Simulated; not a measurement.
# V2O5: lattice vibrations and screening, part 2 of 3

Aim: for V2O5, tighten the relaxation for response calculations, get the zone-centre modes and read the electric field gradients at the nuclei.

DFT PBE+D3(BJ), scalar-relativistic, plane waves, PAW. Earlier steps stand in the parts before.

**3. Phonons at the zone centre**

input.yaml

```yaml
crystal:
  lattice:
    - [3.545009671, 0.0, 0.0]
    - [0.0, 11.5953045006, 0.0]
    - [0.0, 0.0, 4.403208625]
  atoms:
    - { symbol: V, position: [0.0, 0.8521583497, 0.1126602201] }
    - { symbol: V, position: [0.0, 0.1478416503, 0.1126602201] }
    - { symbol: V, position: [0.5, 0.3521583497, 0.8873397799] }
    - { symbol: V, position: [0.5, 0.6478416503, 0.8873397799] }
    - { symbol: O, position: [0.0, 0.8552748567, 0.4723373184] }
    - { symbol: O, position: [0.0, 0.1447251433, 0.4723373184] }
    - { symbol: O, position: [0.5, 0.3552748567, 0.5276626816] }
    - { symbol: O, position: [0.5, 0.6447251433, 0.5276626816] }
    - { symbol: O, position: [0.0, 0.6811894565, 0.9960867178] }
    - { symbol: O, position: [0.0, 0.3188105435, 0.9960867178] }
    - { symbol: O, position: [0.5, 0.1811894565, 0.0039132822] }
    - { symbol: O, position: [0.5, 0.8188105435, 0.0039132822] }
    - { symbol: O, position: [0.0, 0.0, 1.0033156777] }
    - { symbol: O, position: [0.5, 0.5, -0.0033156777] }
basis:
  ecutwfc: 420
kpoints:
  mp_grid: { grid: [8, 4, 6] }
hamiltonian:
  xc: pbe
  dispersion: d3bj
scf:
  occupations: { method: fixed }
output:
  eigenvalues: true
phonons:
  method: dfpt
  dielectric: true
  rigid_motions: translations
  eigenvectors: true
```

Command:

```console
> dft run input.yaml --threads 4 --pin off --max-ram 10240MiB --backend cpu --events-out ev --progress --plain --runs-dir out
```

Output:

```text
Warning: RAYON_NUM_THREADS=4 ignored (pool sized by the plan → 4); use --threads N
Engine: dft, x86_64-unknown-linux-gnu
Pseudopotentials: kind: paw
Pseudopotential: V, paw, valence charge 13, recommended cutoff 420 eV (normal), V.paw
Pseudopotential: O, paw, valence charge 6, recommended cutoff 420 eV (normal), O.paw
Functional definition: PBE
  parameter kappa = 0.804
  parameter beta = 0.06672455060314922
  exchange = pbe_x(kappa = kappa, mu = beta*pi^2/3)
  correlation = pbe_c(beta = beta)
Crystal: 14 atoms, lattice volume = 180.996 Å³
Basis set: ecut = 420 eV, 3511 PW (Γ), exchange–correlation on 48×160×60 points (8 copies of the dense FFT grid, shifted against one another)
Bands: 70, of which v1, the nominal top of the filled ones, is band 56 counted from 1 (55 counted from 0)
Symmetry: 8 space group operations
k-points: 100 of 192 (irreducible under 1 space group operation, time reversal used)
Non-local potential: V, projectors of the file, l = 0: 3, l = 1: 2, l = 2: 3, l = 3: 1
Non-local potential: O, projectors of the file, l = 0: 2, l = 1: 2, l = 2: 1
PAW form: soft (Blöchl's): semilocal exchange-correlation on the pseudo side does not see the compensation charge
PAW one-centre angular grid: V, 590 points (default); XC on 64 Gauss nodes
PAW one-centre angular grid: O, 110 points (default); XC on 64 Gauss nodes
Initial density: superposition of atomic densities (neutral atoms: chi_scale 0, normalization atom), corrected by the library's trained network
Initial wavefunctions: pseudopotential atomic-orbital guess
Functional: x = pbe(κ = 0.804, μ = 0.2195149727645171), c = pbe(β = 0.06672455060314922)
SCF iter   1: F=—  HF=-17333.597253 eV  |F-HF|=—  |Δ(HF+E_count)|=         —  Δρ=8.03e-3  dr2=1.43e-1  ethr=1.77e-3  ⟨swp⟩=3.6  Hψ=22322  notcnv=0  defer=949
preconditioner: auto → Resta (q_TF=auto, 2.519 Å⁻¹)  ε∞=7.6  [insulator: Δε(μ)=1.916 eV  Ē_g=9.589 eV  n_scr=48 (ndim 8)  ℏωp=24.7 eV  f_vac=0.164  ε∞_Penn≈7.6]
SCF iter   2: F=—  HF=-17333.596226 eV  |F-HF|=—  |Δ(HF+E_count)|=   1.03e-3  Δρ=8.92e-3  dr2=1.24e-1  ethr=1.27e-4  ⟨swp⟩=2.0  Hψ=10647  notcnv=0  defer=1200
SCF iter   3: F=—  HF=-17333.583285 eV  |F-HF|=—  |Δ(HF+E_count)|=   1.29e-2  Δρ=2.79e-3  dr2=1.34e-2  ethr=1.10e-4  ⟨swp⟩=2.0  Hψ=9346  notcnv=0  defer=1200
SCF iter   4: F=—  HF=-17333.582928 eV  |F-HF|=—  |Δ(HF+E_count)|=   3.58e-4  Δρ=1.21e-3  dr2=3.38e-3  ethr=1.20e-5  ⟨swp⟩=2.0  Hψ=9417  notcnv=0  defer=1200
SCF iter   5: F=—  HF=-17333.582679 eV  |F-HF|=—  |Δ(HF+E_count)|=   2.49e-4  Δρ=3.66e-4  dr2=3.19e-4  ethr=3.02e-6  ⟨swp⟩=2.0  Hψ=9417  notcnv=0  defer=1200
SCF iter   6: F=—  HF=-17333.582753 eV  |F-HF|=—  |Δ(HF+E_count)|=   7.36e-5  Δρ=2.22e-4  dr2=1.16e-4  ethr=2.84e-7  ⟨swp⟩=2.0  Hψ=9686  notcnv=0  defer=802
SCF iter   7: F=—  HF=-17333.582741 eV  |F-HF|=—  |Δ(HF+E_count)|=   1.19e-5  Δρ=8.39e-5  dr2=1.52e-5  ethr=1.04e-7  ⟨swp⟩=2.0  Hψ=9849  notcnv=0  defer=783
SCF iter   8: F=—  HF=-17333.582743 eV  |F-HF|=—  |Δ(HF+E_count)|=   1.83e-6  Δρ=2.80e-5  dr2=1.63e-6  ethr=1.35e-8  ⟨swp⟩=2.0  Hψ=9214  notcnv=0  defer=783
SCF iter   9: F=—  HF=-17333.582749 eV  |F-HF|=—  |Δ(HF+E_count)|=   6.65e-6  Δρ=7.90e-6  dr2=1.40e-7  ethr=1.46e-9  ⟨swp⟩=2.0  Hψ=9834  notcnv=0  defer=783
SCF iter  10: F=—  HF=-17333.582749 eV  |F-HF|=—  |Δ(HF+E_count)|=   1.90e-7  Δρ=3.03e-6  dr2=2.15e-8  ethr=1.25e-10  ⟨swp⟩=2.0  Hψ=9709  notcnv=0  defer=783
[... 1 line left out ...]
SCF iter  12: F=—  HF=-17333.582749 eV  |F-HF|=—  |Δ(HF+E_count)|=   1.46e-9  Δρ=5.08e-7  dr2=5.83e-10  ethr=1.00e-12  ⟨swp⟩=2.0  Hψ=9204  notcnv=0  defer=783
SCF iter  13: F=—  HF=-17333.582749 eV  |F-HF|=—  |Δ(HF+E_count)|=  2.11e-10  Δρ=6.22e-7  dr2=7.57e-10  ethr=1.00e-12  ⟨swp⟩=2.0  Hψ=9112  notcnv=0  defer=783
SCF iter  14: F=-17333.582749 eV  HF=-17333.582749 eV  |F-HF|=5.82e-11  |Δ(HF+E_count)|=  4.37e-11  Δρ=1.94e-7  dr2=7.44e-11  ethr=1.00e-12  ⟨swp⟩=10.9  Hψ=36173  notcnv=0
SCF 1 converged in 14 iterations: F = -17333.582749 eV  dr2 = 7.44e-11
DFPT response loops at Γ: preconditioner auto → none (the input reference at scf.mixing.eps_inf says where Resta's filter doesn't serve); β = 0.50; Broyden in place of MSR1
── the response to a field inside a basis, on 8×4×6 k-points: an SCF that follows is theirs, and a resumed run solves both again ──
Bands: 57, of which v1, the nominal top of the filled ones, is band 56 counted from 1 (55 counted from 0)
k-points: 24 of 192
Initial density: handed on by an earlier stage of this run
Initial wavefunctions: pseudopotential atomic-orbital guess (no wavefunctions were taken with the density)
Eigensolver: Dense (24 Hₖ)
SCF iter   1: F=—  HF=-17333.369138 eV  |F-HF|=—  |Δ(HF+E_count)|=         —  Δρ=5.22e-4  dr2=1.35e-4  ethr=1.00e-1
preconditioner: auto → Resta (q_TF=auto, 2.519 Å⁻¹)  ε∞=10.6  [insulator: Δε(μ)=1.925 eV  Ē_g=7.988 eV  n_scr=48 (ndim 8)  ℏωp=24.7 eV  f_vac=0.162  ε∞_Penn≈10.6]
SCF iter   2: F=—  HF=-17333.369205 eV  |F-HF|=—  |Δ(HF+E_count)|=   6.68e-5  Δρ=3.25e-4  dr2=1.22e-4  ethr=1.20e-7
SCF iter   3: F=—  HF=-17333.369242 eV  |F-HF|=—  |Δ(HF+E_count)|=   3.78e-5  Δρ=3.18e-4  dr2=1.69e-4  ethr=1.09e-7
SCF iter   4: F=—  HF=-17333.369228 eV  |F-HF|=—  |Δ(HF+E_count)|=   1.41e-5  Δρ=4.56e-5  dr2=3.42e-6  ethr=1.09e-7
SCF iter   5: F=—  HF=-17333.369229 eV  |F-HF|=—  |Δ(HF+E_count)|=   5.05e-7  Δρ=2.79e-5  dr2=2.00e-6  ethr=3.06e-9
SCF iter   6: F=—  HF=-17333.369229 eV  |F-HF|=—  |Δ(HF+E_count)|=   2.86e-7  Δρ=1.15e-5  dr2=4.11e-7  ethr=1.78e-9
SCF iter   7: F=-17333.369229 eV  HF=-17333.369229 eV  |F-HF|=6.38e-9  |Δ(HF+E_count)|=   5.02e-8  Δρ=4.96e-6  dr2=5.05e-8  ethr=3.67e-10
SCF 1 converged in 7 iterations: F = -17333.369229 eV  dr2 = 5.05e-8
DFPT response loops at Γ: mixed as the last ones told, above
SCF converged after 14 iterations
Free energy (F): -17333.582749 eV
Harris-Foulkes:  -17333.582749 eV  (|F-HF|=5.82e-11)
Internal energy: -17333.582749 eV  (E = F + TS)
E sigma→0 (E₀):  -17333.582749 eV
Fermi energy:    4.077666 eV
--- Per-component energies (eV) ---
  E_band       = -1428.029093
  E_kinetic    = 3085.309673
  E_local      = -11257.642417  (includes V_loc(G=0)·N_el)
  E_nonlocal   = 274.815744
  E_hartree    = 4594.834068
  E_xc         = -1254.503459
  E_vxc        = -1595.429743  (∫ρ·V_xc dr)
  E_paw        = -6016.489793  (= ΣΔE_a)
  E_vpaw       = -1124.775649  (= ΣTr[D̂ρ^β])
  E_aug_tail   = 0.024920  (compensation charges beyond the density's cutoff)
  E_ewald      = -6757.678226
  E_disp       = -2.253260  (pairwise vdW)
  E_smearing   = -0.000000  (= −TS)
  E_closure    = 0.000000  (closes the sum)
  Σ components = -17333.582749   (vs F -17333.582749, Δ=0.00e0)
--- Band table (eV; the first three rows and the last of 100) ---
  k-point 0: bands = ["-59.8575", "-59.8557", "-59.8462", "-59.8445", "-33.8788", "-33.8764", "-33.8710", "-33.8659", "-33.7904", "-33.7377", "-33.7079", "-33.6791", "-33.6765", "-33.6574", "-33.6437", "-33.6411", "-13.4988", "-13.3720", "-12.4218", "-12.2993", "-12.2147", "-12.1618", "-11.7796", "-11.7730", "-11.6298", "-11.6041", "-0.2939", "-0.2792", "-0.2729", "-0.1377", "0.0184", "0.5064", "1.1812", "1.1888", "1.4233", "1.4355", "1.7051", "1.7411", "1.9407", "2.0220", "2.0560", "2.1256", "2.1831", "2.1938", "2.2683", "2.3631", "2.4356", "2.5947", "2.6146", "3.0445", "3.0885", "3.1160", "3.1790", "3.3752", "3.4361", "3.5074", "5.9292", "6.0918", "7.3525", "7.4224", "7.4478", "7.6183", "7.8325", "8.0677", "8.2679", "8.6724", "8.6909", "8.8249", "8.9115", "9.1396"]
[... 3 lines left out ...]
--- Phonons (Γ-DFPT): 12 representative perturbations + reference, on 100 of 192 k-points (Σ response iterations 48) ---
  k mesh reduced under 1 symmetry operation, with k and −k counted as one. Each operation leaves every solved perturbation unchanged. A smaller set is not considered because the run solves the response to a homogeneous field
  ASR residual: 3.343e-4 → 0.000e0 eV/Å²; symmetrization residual: 1.708e-5 eV/Å²
  pairwise dispersion correction: d3bj (s6 = 1.0, s8 = 0.7875, a1 = 0.4289, a2_bohr = 4.4407), with the weights of each atom's references fixed at the reference crystal's, and the forces and stress that the weights' published response gives there kept as a pressure on the atom's counted neighbours (hamiltonian.dispersion)
  ASR residual per site (eV/Å²): 1.29e-4 1.29e-4 1.29e-4 1.29e-4 3.34e-4 3.34e-4 3.34e-4 3.34e-4 5.64e-5 5.64e-5 5.64e-5 5.64e-5 1.72e-4 1.72e-4
  Γ frequencies (cm⁻¹): 0.00 0.00 0.00 62.11 71.79 100.79 137.80 140.19 141.12 141.92 190.03 190.09 207.31 224.92 260.20 269.38 281.36 282.65 283.86 289.06 301.04 306.37 329.71 347.23 353.25 398.18 412.98 462.88 469.84 475.06 480.49 480.70 521.02 606.16 677.62 677.64 768.17 934.87 1005.25 1009.05 1022.82 1025.79
  ε∞ (high-frequency dielectric tensor):
        6.043031     0.000000     0.000000
        0.000000     6.450647     0.000000
        0.000000     0.000000     3.763829
  ε⁰ (static dielectric tensor: ions relaxed, cell fixed):
       23.296944     0.000000     0.000000
        0.000000    25.830538    -0.000000
        0.000000    -0.000000     4.729070
  ε⁰ − ε∞ (ionic part):
       17.253913     0.000000     0.000000
        0.000000    19.379891    -0.000000
        0.000000    -0.000000     0.965241
  softest optical mode at Γ: 62.11 cm⁻¹; the repairs (sum rule, projections) moved no ω² at Γ by more than (4.31 cm⁻¹)²
  Born effective charges Z* (e; rows j = field, columns β = displacement):
    site 0:
         6.28867    0.00000    0.00000
         0.00000    6.60191   -0.54128
         0.00000   -0.08886    3.23810
    site 1:
         6.28867    0.00000    0.00000
        -0.00000    6.60191    0.54128
         0.00000    0.08886    3.23810
    site 2:
         6.28867    0.00000    0.00000
        -0.00000    6.60191    0.54128
         0.00000    0.08886    3.23810
    site 3:
         6.28867    0.00000    0.00000
        -0.00000    6.60191   -0.54128
         0.00000   -0.08886    3.23810
    site 4:
        -0.54392    0.00000    0.00000
        -0.00000   -0.54626    0.21581
         0.00000    0.07997   -2.13405
    site 5:
        -0.54392    0.00000    0.00000
        -0.00000   -0.54626   -0.21581
         0.00000   -0.07997   -2.13405
    site 6:
        -0.54392    0.00000    0.00000
        -0.00000   -0.54626   -0.21581
         0.00000   -0.07997   -2.13405
    site 7:
        -0.54392    0.00000    0.00000
        -0.00000   -0.54626    0.21581
         0.00000    0.07997   -2.13405
    site 8:
        -5.24067    0.00000    0.00000
         0.00000   -2.56572   -0.71290
         0.00000   -0.28060   -0.75725
    site 9:
        -5.24067    0.00000    0.00000
        -0.00000   -2.56572    0.71290
         0.00000    0.28060   -0.75725
    site 10:
        -5.24067    0.00000    0.00000
        -0.00000   -2.56572    0.71290
         0.00000    0.28060   -0.75725
    site 11:
        -5.24067    0.00000    0.00000
        -0.00000   -2.56572   -0.71290
         0.00000   -0.28060   -0.75725
    site 12:
        -1.00818   -0.00000    0.00000
        -0.00000   -6.97985    0.00000
         0.00000    0.00000   -0.69359
    site 13:
        -1.00818   -0.00000    0.00000
        -0.00000   -6.97985    0.00000
         0.00000    0.00000   -0.69359
  Z* charge neutrality: 1.045e-2 e pre-enforcement
  solved inside a basis spanned on kpoints, on 8×4×6 k-points, its susceptibility summed on 10×4×8: ε∞ is read to err by 3.7e-2, Z* by 2.6e-2 e (field_mesh: kpoints solves on kpoints); Z* is corrected for what the basis lacks
  optical modes at Γ without the LO–TO term, one row a degenerate level:
      ω (cm⁻¹)  modes    IR ((D/Å)²/amu)
         62.11      1             0.0000
         71.79      1             0.6968
        100.79      1             0.0000
        137.80      1             0.0000
        140.19      1             0.0000
        141.12      1             0.1068
        141.92      1             0.0000
        190.03      1             0.0000
        190.09      1             0.0000
        207.31      1            12.8822
        224.92      1             0.0000
        260.20      1             3.7268
        269.38      1             0.0000
        281.36      1            24.5346
        282.65      1             0.0000
        283.86      1             0.0000
        289.06      1             0.1532
        301.04      1             0.0000
        306.37      1             0.0000
        329.71      1           102.3511
        347.23      1             0.0000
        353.25      1             0.1430
        398.18      1             0.0000
        412.98      1            59.6247
        462.88      1             0.0000
        469.84      1             6.6462
        475.06      1             0.0000
        480.49      1           197.2804
        480.70      1             0.0000
        521.02      1             0.0000
        606.16      1             0.4734
        677.62      1             0.0000
        677.64      1             0.0000
        768.17      1            96.1616
        934.87      1             0.0000
       1005.25      1             0.3235
       1009.05      1            42.9412
       1022.82      1             0.0000
       1025.79      1             0.0000
  optical modes at Γ + LO–TO along q̂ = [1.0000, 0.0000, 0.0000]:
      ω (cm⁻¹)  modes    IR ((D/Å)²/amu)
         62.11      1             0.0000
         71.79      1             0.6968
        100.79      1             0.0000
        137.80      1             0.0000
        140.19      1             0.0000
        141.12      1             0.1068
        141.92      1             0.0000
        190.03      1             0.0000
        190.09      1             0.0000
        219.92      1             0.5532
        224.92      1             0.0000
        260.20      1             3.7268
        269.38      1             0.0000
        282.65      1             0.0000
        283.86      1             0.0000
        289.06      1             0.1532
        301.04      1             0.0000
        305.99      1             1.9814
        306.37      1             0.0000
        329.71      1           102.3511
        347.23      1             0.0000
        353.25      1             0.1430
        398.18      1             0.0000
        412.98      1            59.6247
        462.88      1             0.0000
        469.84      1             6.6462
        475.06      1             0.0000
        480.70      1             0.0000
        521.02      1             0.0000
        606.16      1             0.4734
        677.62      1             0.0000
        677.64      1             0.0000
        768.17      1            96.1616
        817.73      1           232.1626
        934.87      1             0.0000
       1005.25      1             0.3235
       1009.05      1            42.9412
       1022.82      1             0.0000
       1025.79      1             0.0000
  optical modes at Γ + LO–TO along q̂ = [0.0000, 1.0000, 0.0000]:
      ω (cm⁻¹)  modes    IR ((D/Å)²/amu)
         62.11      1             0.0000
         74.04      1             0.0462
        100.79      1             0.0000
        137.80      1             0.0000
        140.19      1             0.0000
        141.12      1             0.1068
        141.92      1             0.0000
        190.03      1             0.0000
        190.09      1             0.0000
        207.31      1            12.8822
        224.92      1             0.0000
        262.05      1             0.0736
        269.38      1             0.0000
        281.36      1            24.5346
        282.65      1             0.0000
        283.86      1             0.0000
        289.06      1             0.1532
        301.04      1             0.0000
        306.37      1             0.0000
        347.23      1             0.0000
        353.25      1             0.1430
        379.04      1             1.7899
        398.18      1             0.0000
        462.88      1             0.0000
        469.84      1             6.6462
        475.06      1             0.0000
        480.49      1           197.2804
        480.70      1             0.0000
        521.02      1             0.0000
        565.19      1            47.0140
        606.16      1             0.4734
        677.62      1             0.0000
        677.64      1             0.0000
        934.87      1             0.0000
        939.53      1           208.4269
       1006.48      1             5.5340
       1009.05      1            42.9412
       1022.82      1             0.0000
       1025.79      1             0.0000
  optical modes at Γ + LO–TO along q̂ = [0.0000, 0.0000, 1.0000]:
      ω (cm⁻¹)  modes    IR ((D/Å)²/amu)
         62.11      1             0.0000
         71.79      1             0.6968
        100.79      1             0.0000
        137.80      1             0.0000
        140.19      1             0.0000
        141.92      1             0.0000
        142.06      1             0.0678
        190.03      1             0.0000
        190.09      1             0.0000
        207.31      1            12.8822
        224.92      1             0.0000
        260.20      1             3.7268
        269.38      1             0.0000
        281.36      1            24.5346
        282.65      1             0.0000
        283.86      1             0.0000
        289.70      1             0.0896
        301.04      1             0.0000
        306.37      1             0.0000
        329.71      1           102.3511
        347.23      1             0.0000
        353.72      1             0.0773
        398.18      1             0.0000
        412.98      1            59.6247
        462.88      1             0.0000
        475.06      1             0.0000
        480.49      1           197.2804
        480.70      1             0.0000
        488.32      1             4.7843
        521.02      1             0.0000
        607.31      1             0.4190
        677.62      1             0.0000
        677.64      1             0.0000
        768.17      1            96.1616
        934.87      1             0.0000
       1005.25      1             0.3235
       1022.82      1             0.0000
       1025.79      1             0.0000
       1075.23      1            45.0257
```

It took 4.9 min on 4 threads of AMD EPYC 9R45 (Zen 5), shared host; peak memory 5 GiB.

Optical levels at the zone centre, without the three acoustic modes and without the macroscopic field of LO modes (i: imaginary):

| cm⁻¹ | meV | modes | IR intensity ((D/Å)²/amu) |
| --- | --- | --- | --- |
| 62 | 7.7 | 1 | 0.00 |
| 72 | 8.9 | 1 | 0.70 |
| 101 | 12.5 | 1 | 0.00 |
| 138 | 17.1 | 1 | 0.00 |
| 140 | 17.4 | 1 | 0.00 |
| 141 | 17.5 | 1 | 0.11 |
| 142 | 17.6 | 1 | 0.00 |
| 190 | 23.6 | 1 | 0.00 |
| 190 | 23.6 | 1 | 0.00 |
| 207 | 25.7 | 1 | 12.88 |
| 225 | 27.9 | 1 | 0.00 |
| 260 | 32.3 | 1 | 3.73 |
| 269 | 33.4 | 1 | 0.00 |
| 281 | 34.9 | 1 | 24.53 |
| 283 | 35.0 | 1 | 0.00 |
| 284 | 35.2 | 1 | 0.00 |
| 289 | 35.8 | 1 | 0.15 |
| 301 | 37.3 | 1 | 0.00 |
| 306 | 38.0 | 1 | 0.00 |
| 330 | 40.9 | 1 | 102.35 |
| 347 | 43.1 | 1 | 0.00 |
| 353 | 43.8 | 1 | 0.14 |
| 398 | 49.4 | 1 | 0.00 |
| 413 | 51.2 | 1 | 59.62 |
| 463 | 57.4 | 1 | 0.00 |
| 470 | 58.3 | 1 | 6.65 |
| 475 | 58.9 | 1 | 0.00 |
| 480 | 59.6 | 1 | 197.28 |
| 481 | 59.6 | 1 | 0.00 |
| 521 | 64.6 | 1 | 0.00 |
| 606 | 75.2 | 1 | 0.47 |
| 678 | 84.0 | 1 | 0.00 |
| 678 | 84.0 | 1 | 0.00 |
| 768 | 95.2 | 1 | 96.16 |
| 935 | 115.9 | 1 | 0.00 |
| 1005 | 124.6 | 1 | 0.32 |
| 1009 | 125.1 | 1 | 42.94 |
| 1023 | 126.8 | 1 | 0.00 |
| 1026 | 127.2 | 1 | 0.00 |

Displacements in the lowest optical mode (62 cm⁻¹), eigenvector over the root of the mass, scaled so that the longest move is 1.

| atom | x | y | z |
| --- | --- | --- | --- |
| V1 | -0.88 | 0.00 | 0.00 |
| V2 | 0.88 | 0.00 | 0.00 |
| V3 | 0.88 | 0.00 | 0.00 |
| V4 | -0.88 | 0.00 | 0.00 |
| O5 | -1.00 | 0.00 | 0.00 |
| O6 | 1.00 | 0.00 | 0.00 |
| O7 | 1.00 | 0.00 | 0.00 |
| O8 | -1.00 | 0.00 | 0.00 |
| O9 | -0.75 | 0.00 | 0.00 |
| O10 | 0.75 | 0.00 | 0.00 |
| O11 | 0.75 | 0.00 | 0.00 |
| O12 | -0.75 | 0.00 | 0.00 |
| O13 | 0.00 | 0.00 | 0.00 |
| O14 | 0.00 | 0.00 | 0.00 |

Displacements in the highest mode (1026 cm⁻¹), eigenvector over the root of the mass, scaled so that the longest move is 1.

| atom | x | y | z |
| --- | --- | --- | --- |
| V1 | 0.00 | 0.02 | 0.32 |
| V2 | 0.00 | -0.02 | 0.32 |
| V3 | 0.00 | 0.02 | -0.32 |
| V4 | 0.00 | -0.02 | -0.32 |
| O5 | 0.00 | -0.02 | -1.00 |
| O6 | 0.00 | 0.02 | -1.00 |
| O7 | 0.00 | -0.02 | 1.00 |
| O8 | 0.00 | 0.02 | 1.00 |
| O9 | 0.00 | 0.01 | 0.00 |
| O10 | 0.00 | -0.01 | 0.00 |
| O11 | 0.00 | 0.01 | 0.00 |
| O12 | 0.00 | -0.01 | 0.00 |
| O13 | 0.00 | 0.00 | 0.02 |
| O14 | 0.00 | 0.00 | -0.02 |

Diagonal Born charges in e, distinct sites:

| atom | Z*xx | Z*yy | Z*zz | mean |
| --- | --- | --- | --- | --- |
| V1 | 6.29 | 6.60 | 3.24 | 5.38 |
| O5 | -0.54 | -0.55 | -2.13 | -1.07 |
| O9 | -5.24 | -2.57 | -0.76 | -2.85 |
| O13 | -1.01 | -6.98 | -0.69 | -2.89 |

Each polar mode adds Δε = (4.92064×10⁷/V)·S/ν² along y (S its oscillator strength in e²/amu, ν in cm⁻¹, V = 181.00 Å³):

| ν (cm⁻¹) | S_yy | Δε |
| --- | --- | --- |
| 71.8 | 0.0302 | 1.59 |
| 260.2 | 0.1615 | 0.65 |
| 329.7 | 4.4364 | 11.09 |
| 413.0 | 2.5844 | 4.12 |
| 768.2 | 4.1681 | 1.92 |
| 1005.2 | 0.0140 | 0.00 |

The sum is 19.38; with ε∞,yy = 6.45 that makes 25.83, and the run's static tensor has 25.83.

For a wave vector along y the longitudinal modes lie at 74, 262, 379, 565, 940, 1006 cm⁻¹. The Lyddane–Sachs–Teller product Π(ν_LO/ν_TO)² = 4.00 matches ε0/ε∞ = 4.00.

(Continued in part 3 of 3.)
